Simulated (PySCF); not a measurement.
# HNO2 (nitrous acid) at 5 levels

Wanted: a comparison of 5 runs (M06-2X/STO-6G, PBE0/STO-6G, BCCD(T)/STO-6G, CCSDTQ/STO-6G, NEVPT2(2,2)/STO-6G) of HNO2 (nitrous acid). The job is set up through a Python script.

The calculation is run with PySCF 2.14.0.

4 further runs of the same task are left out: 4 set aside as unsound or not needed.

**What is known from experiment.**

Nitrous acid has planar trans and cis conformers, which need separate calculations. For the ideal gas at 0 K, a reference work gives formation enthalpies from the elements of $-17.37 \pm 0.32$ kcal/mol (trans) and $-16.85 \pm 0.32$ kcal/mol (cis) [1]. Another compilation gives $-78.66$ and $-76.57$ kJ/mol, respectively, for the gas [2]; these fit room temperature rather than 0 K, since the thermal shift makes the formation enthalpy more negative by roughly 6 kJ/mol. Both place trans lower, by $0.52$ kcal/mol [1] and $2.09$ kJ/mol [2]. Zero-point energy makes the 0 K formation enthalpies less negative than static reaction energies, by roughly 5 kcal/mol. The total dipole moment of the gas-phase cis conformer is compiled as $1.423$ D [4].

Infrared spectra were taken at 11 K in solid argon, on material sublimed from electron-irradiated ice and redeposited with the argon; both conformers were identified by comparison with literature band positions [3]. The trans lines include the O–H stretch at $3568.4$ cm$^{-1}$, the N=O stretch at $1688.1$ cm$^{-1}$ and, as the lower member of a close pair, the N–O–H bend at $1263.8$ cm$^{-1}$ [3]. For cis, the N=O stretch lies at $1632.8$ cm$^{-1}$ and the N–O stretch at $850.2$ cm$^{-1}$ [3]. These are anharmonic fundamentals of a molecule held in a matrix. A harmonic calculation should place the O–H stretch higher, by roughly 200 cm$^{-1}$, mostly through anharmonicity, with a smaller contribution from the lowering of this mode by argon.

Sources

[1] a printed reference work, on enthalpies of formation of small gas molecules
[2] a printed reference work, on thermochemical data and chemical exergy of inorganic compounds
[3] "VIZSLA -- Versatile Ice Zigzag Sublimation Setup for Laboratory Astrochemistry" (2021, arXiv:2107.00445)
[4] a printed reference work, on electric dipole moments of small molecules

The runs below aren't set against these values.

### 1 Starting point

The species is HNO2 (4 atoms), meant as a singlet with charge 0. SMILES: `O=NO`. Geometry: relaxed at GFN2-xTB.

Bond lengths: O1–N2 1.181 Å, N2–O3 1.392 Å, O3–H4 0.968 Å. Angles: O1–N2–O3 113.7°, N2–O3–H4 106.9°.

### 2 The energy at M06-2X/STO-6G (run 1)

Contents of job.py:

```python
from pyscf import gto, dft

mol = gto.Mole()
mol.atom = '''
O      0.802567     0.086342     2.780373
N      0.603408    -0.777471     0.731853
O     -0.675142     0.785956    -0.954992
H     -0.730814    -0.094826    -2.557234
'''
mol.basis = 'sto-6g'
mol.verbose = 4
mol.spin = 0
mol.unit = 'bohr'
mol.max_memory = 1860
mol.build()

mf = dft.RKS(mol, xc='m06-2x')
mf.conv_tol = 1e-10
mf.grids.level = 5
mf.kernel()
if not mf.converged:
    mf = mf.newton().run(mf.mo_coeff, mf.mo_occ)

energy = mf.e_tot
print(f'total energy: {energy:.8f} hartree')
```

Run with:

```
OMP_NUM_THREADS=1 python job.py
```

The program printed:

```text
PySCF version 2.14.0

[... 71 lines left out ...]
converged SCF energy = -204.773244973237
total energy: -204.77324497 hartree
```

Wall time 3.3 s (1 thread of Intel Xeon Platinum 8488C (Sapphire Rapids), shared host); peak memory 0.19 GiB.

### 3 A single-point energy at PBE0/STO-6G (run 2)

Contents of run.py:

```python
# nitrous acid
from pyscf import gto, dft

mol = gto.M(
    atom='O 0.424700 0.045690 1.471310; N 0.319310 -0.411420 0.387280; O -0.357270 0.415910 -0.505360; H -0.386730 -0.050180 -1.353230',
    max_memory=1860,
    basis='sto-6g',
    charge=0,
    verbose=3,
    spin=0,
)

ks = dft.RKS(mol)
ks.xc = 'pbe0'
ks.grids.level = 5
ks.conv_tol = 1e-10
ks.kernel()
if not ks.converged:
    ks = ks.newton().run(ks.mo_coeff, ks.mo_occ)

e_final = ks.e_tot
print('E = %.10f Eh' % e_final)
```

Run with:

```
OMP_NUM_THREADS=1 python run.py
```

The program printed:

```text
converged SCF energy = -204.655549749794
E = -204.6555497498 Eh
```

It took 2.7 s on 1 thread of Intel Xeon Platinum 8488C (Sapphire Rapids), shared host; peak memory 0.19 GiB.

Runs 3 to 4 aren't shown in full; the table further down has their settings and results.

### 4 The energy at NEVPT2(2,2)/STO-6G (run 5)

Contents of run.py:

```python
# nitrous acid
import numpy
from pyscf import gto, scf, mp, mcscf, mrpt

mol = gto.M(
    atom='''
O      0.802567     0.086342     2.780373
N      0.603408    -0.777471     0.731853
O     -0.675142     0.785956    -0.954992
H     -0.730814    -0.094826    -2.557234
''',
    verbose=4,
    unit='bohr',
    max_memory=1860,
    charge=0,
    spin=0,
    basis='sto-6g',
)

mf = mol.RHF()
mf.conv_tol = 1e-10
mf.kernel()
if not mf.converged:
    mf = mf.newton().run(mf.mo_coeff, mf.mo_occ)

pt = mp.MP2(scf.addons.convert_to_uhf(mf)).run()
noons, natorbs = mcscf.addons.make_natural_orbitals(pt)
print('natural occupations', numpy.round(noons[:40], 4))
cas = mcscf.CASSCF(mf, 2, 2)
cas.fix_spin_(ss=0.0)
cas.natorb = True
cas.kernel(natorbs)
e_pt2 = mrpt.NEVPT(cas).kernel()
etot = cas.e_tot + e_pt2
print('Final energy', etot)
```

Run with:

```
OMP_NUM_THREADS=1 python run.py
```

The program printed:

```text
PySCF version 2.14.0

[... 60 lines left out ...]
converged SCF energy = -203.851773798391
[... 32 lines left out ...]
sorting_mo_energy = False
[... 18 lines left out ...]
1-step CASSCF converged in   2 macro ( 12 JK   5 micro) steps
[... 2 lines left out ...]
Natural orbital (expansion on meta-Lowdin AOs) in CAS space
[... 9 lines left out ...]
CASSCF energy = -203.908095908824
[... 2 lines left out ...]
******** <class 'pyscf.mrpt.nevpt2.NEVPT'> ********
NEVPT2 (1e+1e, 2o), ncore = 11, nvir = 3
root = 0
Natural occ [1.86239378 0.13760622]
Natural orbital (expansion on meta-Lowdin AOs) in CAS space
               #1        #2
0 O 1s          -0.00000   0.00000
0 O 2s           0.00000  -0.00000
0 O 2px         -0.63598  -0.58825
[... 12 lines of this table left out ...]
3 H 1s          -0.00002   0.00002
<CAS-nat-orb|mo-hf>  12     9       -0.73086359
<CAS-nat-orb|mo-hf>  12     11       0.68185914
<CAS-nat-orb|mo-hf>  13     13       0.99940758
Sr    (-1)',   E = -0.00000000000000
Si    (+1)',   E = -0.00000000000030
Sijrs (0)  ,   E = -0.06347215803648
Sijr  (+1) ,   E = -0.01121326082456
Srsi  (-1) ,   E = -0.00006285523466
Srs   (-2) ,   E = -0.00017785532319
Sij   (+2) ,   E = -0.00279366726109
Sir   (0)' ,   E = -0.02903689459726
Nevpt2 Energy = -0.106756691277537
Final energy -204.0148526001012
```

Run time: 0.83 s. Hardware: 1 thread of Intel Xeon Platinum 8488C (Sapphire Rapids), shared host; peak memory 0.12 GiB.

### 5 Overview of the runs

| run | level | integration grid | frozen core orbitals | energy (Eh) | dipole moment (D) of the reference | HOMO energy (eV) | LUMO energy (eV) | wall time |
| --- | --- | --- | --- | --- | --- | --- | --- | --- |
| 1 | M06-2X/STO-6G | 5 | – | -204.773245 | 1.84 | -6.06 | 2.51 | 3.3 s |
| 2 | PBE0/STO-6G | 5 | – | -204.655550 | 1.90 | -4.34 | 1.18 | 2.7 s |
| 3 | BCCD(T)/STO-6G | – | 3 | -204.049647 | – | – | – | 1.3 s |
| 4 | CCSDTQ/STO-6G | – | 3 | -204.051757 | 1.77 | -9.22 | 6.07 | 23 s |
| 5 | NEVPT2(2,2)/STO-6G | – | – | -204.014853 | 1.77 | -9.22 | 6.07 | 0.83 s |

### 6 Summary of results

```
                                    quantity          value
                         run 5: total energy  -204.01485 Eh
 run 5: dipole moment (Hartree–Fock density)         1.77 D
  run 5: HOMO energy (Hartree–Fock orbitals)       -9.22 eV
  run 5: LUMO energy (Hartree–Fock orbitals)        6.07 eV
run 5: HOMO–LUMO gap (Hartree–Fock orbitals)       15.29 eV
```

What this shows: Totals of different functionals can't be ranked against each other. In runs 1, 2, 3, 4, 5 the basis is minimal, so the values are rough. All runs together took 31 s, the longest 23 s.
